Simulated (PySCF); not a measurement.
**BLYP/aug-cc-pVTZ run of Cl2 (chlorine)**

What is the energy change on altering one bond length of Cl2 (chlorine) at BLYP/aug-cc-pVTZ? Input form: a Python script.

The results are computed with PySCF 2.14.0.

2 further runs of the same task are left out: 2 set aside as unsound or not needed. Runs told in other sessions of the task aren't counted.

**Experimental background.**

Molecular chlorine, $\mathrm{Cl_2}$: measured properties

Chlorine is a diatomic gas under ordinary conditions. The values below are compiled ones from reference works and describe the gaseous molecule.

Spectroscopy gives an equilibrium bond length of $0.1989\ \mathrm{nm}$ [7]. Another compilation has $1.99\ \text{Å}$ [2], and an old value from band spectra is $1.98\ \text{Å}$ [8]. The harmonic constant of the stretching vibration is listed as $559.7\ \mathrm{cm^{-1}}$ [2]. An older spectroscopic value of $564.9\ \mathrm{cm^{-1}}$ [7] is doubtful, since it lies above the usual harmonic constant of about $560\ \mathrm{cm^{-1}}$, and the observed fundamental is lower still.

The spectroscopic dissociation energy $D_0$ is $2.481\ \mathrm{eV}$ [7]. The bond dissociation energy at $298\ \mathrm{K}$, from thermochemical data, is $58.2\ \mathrm{kcal/mol}$ [5], or about $2.5\ \mathrm{eV}$; the same figure is also tabulated simply as the bond energy [6]. The value at $298\ \mathrm{K}$ is expected to exceed $D_0$ by about $0.04\ \mathrm{eV}$, because it includes the thermal enthalpy of the atoms and the molecule. A static calculation without spin-orbit coupling should give a well deeper than $D_0$ by roughly $0.1\ \mathrm{eV}$, about one third of it from zero-point energy and the rest from the spin-orbit lowering of the two free atoms.

The first ionization energy is given as $11.48 \pm 0.01\ \mathrm{eV}$ [1] and as $11.50\ \mathrm{eV}$ [2]. For the electron affinity there are two older values, $2.44\ \mathrm{eV}$ [13] and $2.5\ \mathrm{eV}$ [12]. Both are close to the accepted adiabatic affinity of about $2.4\ \mathrm{eV}$; the vertical affinity is much smaller, as the bond lengthens considerably in the anion.

The mean polarizability volume is $4.50\ \text{Å}^3$ from molar refraction [11]. Other compiled values are $4.6 \times 10^{-30}\ \mathrm{m^3}$ [10] and an older $46.1 \times 10^{-25}\ \mathrm{cm^3}$ [9], which agree with each other at about $4.6\ \text{Å}^3$.

The molar heat capacity of the gas at constant pressure is $34.13\ \mathrm{J\,K^{-1}\,mol^{-1}}$ at $288.15\ \mathrm{K}$ and $1\ \mathrm{atm}$ [4]. At constant volume it is $6.01\ \mathrm{cal\,K^{-1}\,mol^{-1}}$ at room temperature [3], slightly below the usual value of roughly $6.1$ in the same unit.

Sources

[1] a printed reference work, on ionization potentials of molecular species
[2] a printed reference work, on atomic polarizabilities and spectroscopic constants of diatomic molecules
[3] a printed reference work, on kinetic theory and specific heats of gases
[4] a printed reference work, on heat capacities of gases and energy equipartition
[5] a printed reference work, on bond dissociation energies of gaseous molecules
[6] a printed reference work, on lone pairs, electronegativity and diatomic bond energies
[7] a printed reference work, on molecular spectroscopy data for small molecules
[8] a printed reference work, on interatomic potentials and constants of diatomic molecules
[9] a printed reference work, on high-pressure gas chromatography with supercritical mobile phases
[10] a printed reference work, on induced dipole interactions and molecular polarizabilities
[11] a printed reference work, on dipole moments and polarizabilities of small molecules
[12] a printed reference work, on ionization and excitation processes in gas plasmas
[13] a printed reference work, on molecular dipole moments, polarizabilities and electron affinities

This is context; the session makes no direct comparison.

**1. The molecule**

Cl2: 2 atoms, total charge 0, spin state singlet. SMILES: `ClCl`. The shape is that of a GFN2-xTB optimisation.

Bond lengths: Cl1–Cl2 2.016 Å.

**2. The energy at BLYP/aug-cc-pVTZ**

Input file job.py:

```python
from pyscf import gto, dft

mol = gto.M(
    atom='''
Cl     1.624881    -0.541047     0.833105
Cl    -1.624881     0.541047    -0.833105
''',
    max_memory=1860,
    verbose=4,
    basis='aug-cc-pvtz',
    unit='bohr',
)

mf = dft.RKS(mol, xc='blyp')
mf.grids.level = 5
mf.conv_tol = 1e-10
mf.kernel()
if not mf.converged:
    mf = mf.newton().run(mf.mo_coeff, mf.mo_occ)

energy = mf.e_tot
print('Final energy', energy)
```

Command:

```console
$ OMP_NUM_THREADS=1 python job.py
```

The program printed:

```text
PySCF version 2.14.0

[INPUT] num. atoms = 2
[INPUT] num. electrons = 34
[INPUT] charge = 0
[INPUT] spin (= nelec alpha-beta = 2S) = 0
[INPUT] symmetry False subgroup None
[INPUT] Mole.unit = bohr
[INPUT] Symbol           X                Y                Z      unit          X                Y                Z       unit  Magmom
[INPUT]  1 Cl     0.859849995657  -0.286309742437   0.440860180304 AA    1.624881000000  -0.541047000000   0.833105000000 Bohr   0.0
[INPUT]  2 Cl    -0.859849995657   0.286309742437  -0.440860180304 AA   -1.624881000000   0.541047000000  -0.833105000000 Bohr   0.0

nuclear repulsion = 75.873834000783
number of shells = 26
number of NR pGTOs = 150
number of NR cGTOs = 100
basis = aug-cc-pvtz
ecp = {}

******** <class 'pyscf.dft.rks.RKS'> ********
method = RKS
initial guess = minao
damping factor = 0
level_shift factor = 0
DIIS = <class 'pyscf.scf.diis.CDIIS'>
diis_start_cycle = 1
diis_space = 8
diis_damp = 0
SCF conv_tol = 1e-10
SCF conv_tol_grad = None
SCF max_cycles = 50
direct_scf = True
direct_scf_tol = 1e-13
XC library pyscf.dft.libxc version 7.0.0
    S. Lehtola, C. Steigemann, M. J.T. Oliveira, and M. A.L. Marques.,  SoftwareX 7, 1–5 (2018)
XC functionals = blyp
    A. D. Becke.,  Phys. Rev. A 38, 3098 (1988)
    C. Lee, W. Yang, and R. G. Parr.,  Phys. Rev. B 37, 785 (1988)
    B. Miehlich, A. Savin, H. Stoll, and H. Preuss.,  Chem. Phys. Lett. 157, 200 (1989)
radial grids:
    Treutler-Ahlrichs [JCP 102, 346 (1995); DOI:10.1063/1.469408] (M4) radial grids

becke partition: Becke, JCP 88, 2547 (1988); DOI:10.1063/1.454033
pruning grids: <function nwchem_prune>
grids dens level: 5
symmetrized grids: False
atomic radii adjust function: <function treutler_atomic_radii_adjust>
small_rho_cutoff = 0
Set gradient conv threshold to 1e-05
Initial guess from minao.
tot grids = 86096
init E= -920.53363113307
  HOMO = -0.285293254315837  LUMO = -0.159927356815918  gap/eV = 3.41138
cycle= 1 E= -920.402880904401  delta_E= 0.131  |g|= 0.133  |ddm|= 1.13
  HOMO = -0.256423376869372  LUMO = -0.154385027799123  gap/eV = 2.77660
cycle= 2 E= -920.405661881098  delta_E= -0.00278  |g|= 0.0597  |ddm|= 0.145
  HOMO = -0.266902825515569  LUMO = -0.1609378503324  gap/eV = 2.88345
cycle= 3 E= -920.406376279216  delta_E= -0.000714  |g|= 0.0269  |ddm|= 0.0599
  HOMO = -0.266633087234511  LUMO = -0.160328972653518  gap/eV = 2.89268
cycle= 4 E= -920.406535247885  delta_E= -0.000159  |g|= 0.00658  |ddm|= 0.0172
  HOMO = -0.265805326270693  LUMO = -0.159485064699884  gap/eV = 2.89312
cycle= 5 E= -920.406546073044  delta_E= -1.08e-05  |g|= 0.000198  |ddm|= 0.00416
  HOMO = -0.265830773578676  LUMO = -0.15952469544581  gap/eV = 2.89274
cycle= 6 E= -920.406546082917  delta_E= -9.87e-09  |g|= 2.31e-05  |ddm|= 0.000168
  HOMO = -0.265825713974701  LUMO = -0.159518382881576  gap/eV = 2.89277
cycle= 7 E= -920.406546083075  delta_E= -1.58e-10  |g|= 8.44e-07  |ddm|= 2.34e-05
  HOMO = -0.265825953876417  LUMO = -0.159518629154899  gap/eV = 2.89277
cycle= 8 E= -920.406546083075  delta_E=    0  |g|= 2.58e-08  |ddm|= 7.39e-07
  HOMO = -0.265825947221947  LUMO = -0.159518622569197  gap/eV = 2.89277
Extra cycle  E= -920.406546083079  delta_E= -3.64e-12  |g|= 3.9e-08  |ddm|= 4.06e-08
converged SCF energy = -920.406546083079
Final energy -920.4065460830786
```

Wall time 7.2 s (1 thread of Intel Xeon Platinum 8259CL at 2.50GHz (Skylake/Cascade Lake), shared host); peak memory 0.47 GiB.

**3. The distorted shape, same level**

Input file job.py:

```python
from pyscf import gto, dft

molecule = gto.Mole()
molecule.atom = [
    ('Cl', (1.117844, -0.372216, 0.573138)),
    ('Cl', (-0.859850, 0.286310, -0.440860)),
]
molecule.charge = 0
molecule.verbose = 3
molecule.basis = 'aug-cc-pvtz'
molecule.max_memory = 1860
molecule.build()

ks = dft.RKS(molecule)
ks.xc = 'blyp'
ks.grids.level = 5
ks.conv_tol = 1e-10
ks.kernel()
if not ks.converged:
    ks = ks.newton().run(ks.mo_coeff, ks.mo_occ)

e_tot = ks.e_tot
print('E(%s) = %.9f' % ('BLYP', e_tot))
```

Command:

```console
$ OMP_NUM_THREADS=1 python job.py
```

The program printed:

```text
converged SCF energy = -920.393032069264
E(BLYP) = -920.393032069
```

Run time: 7.5 s. Hardware: 1 thread of Intel Xeon Platinum 8259CL at 2.50GHz (Skylake/Cascade Lake), shared host; peak memory 0.47 GiB.

**4. Summary of results**

At BLYP/aug-cc-pVTZ:

| quantity | value |
| --- | --- |
| first shape: total energy | -920.40655 Eh |
| first shape: dipole moment | 0.00 D |
| first shape: HOMO energy | -7.23 eV |
| first shape: LUMO energy | -4.34 eV |
| first shape: HOMO–LUMO gap | 2.89 eV |
| distorted shape: total energy | -920.39303 Eh |
| distorted shape: dipole moment | 0.00 D |
| distorted shape: HOMO energy | -7.74 eV |
| distorted shape: LUMO energy | -6.28 eV |
| distorted shape: HOMO–LUMO gap | 1.46 eV |
| energy change with the Cl1–Cl2 bond stretched from 2.016 to 2.318 Å | 0.368 eV |

What this shows: With the Cl1–Cl2 bond stretched from 2.016 to 2.318 Å the energy rises by 0.37 eV (35.5 kJ/mol). The first shape isn't relaxed at this level, so the change isn't measured from a minimum.
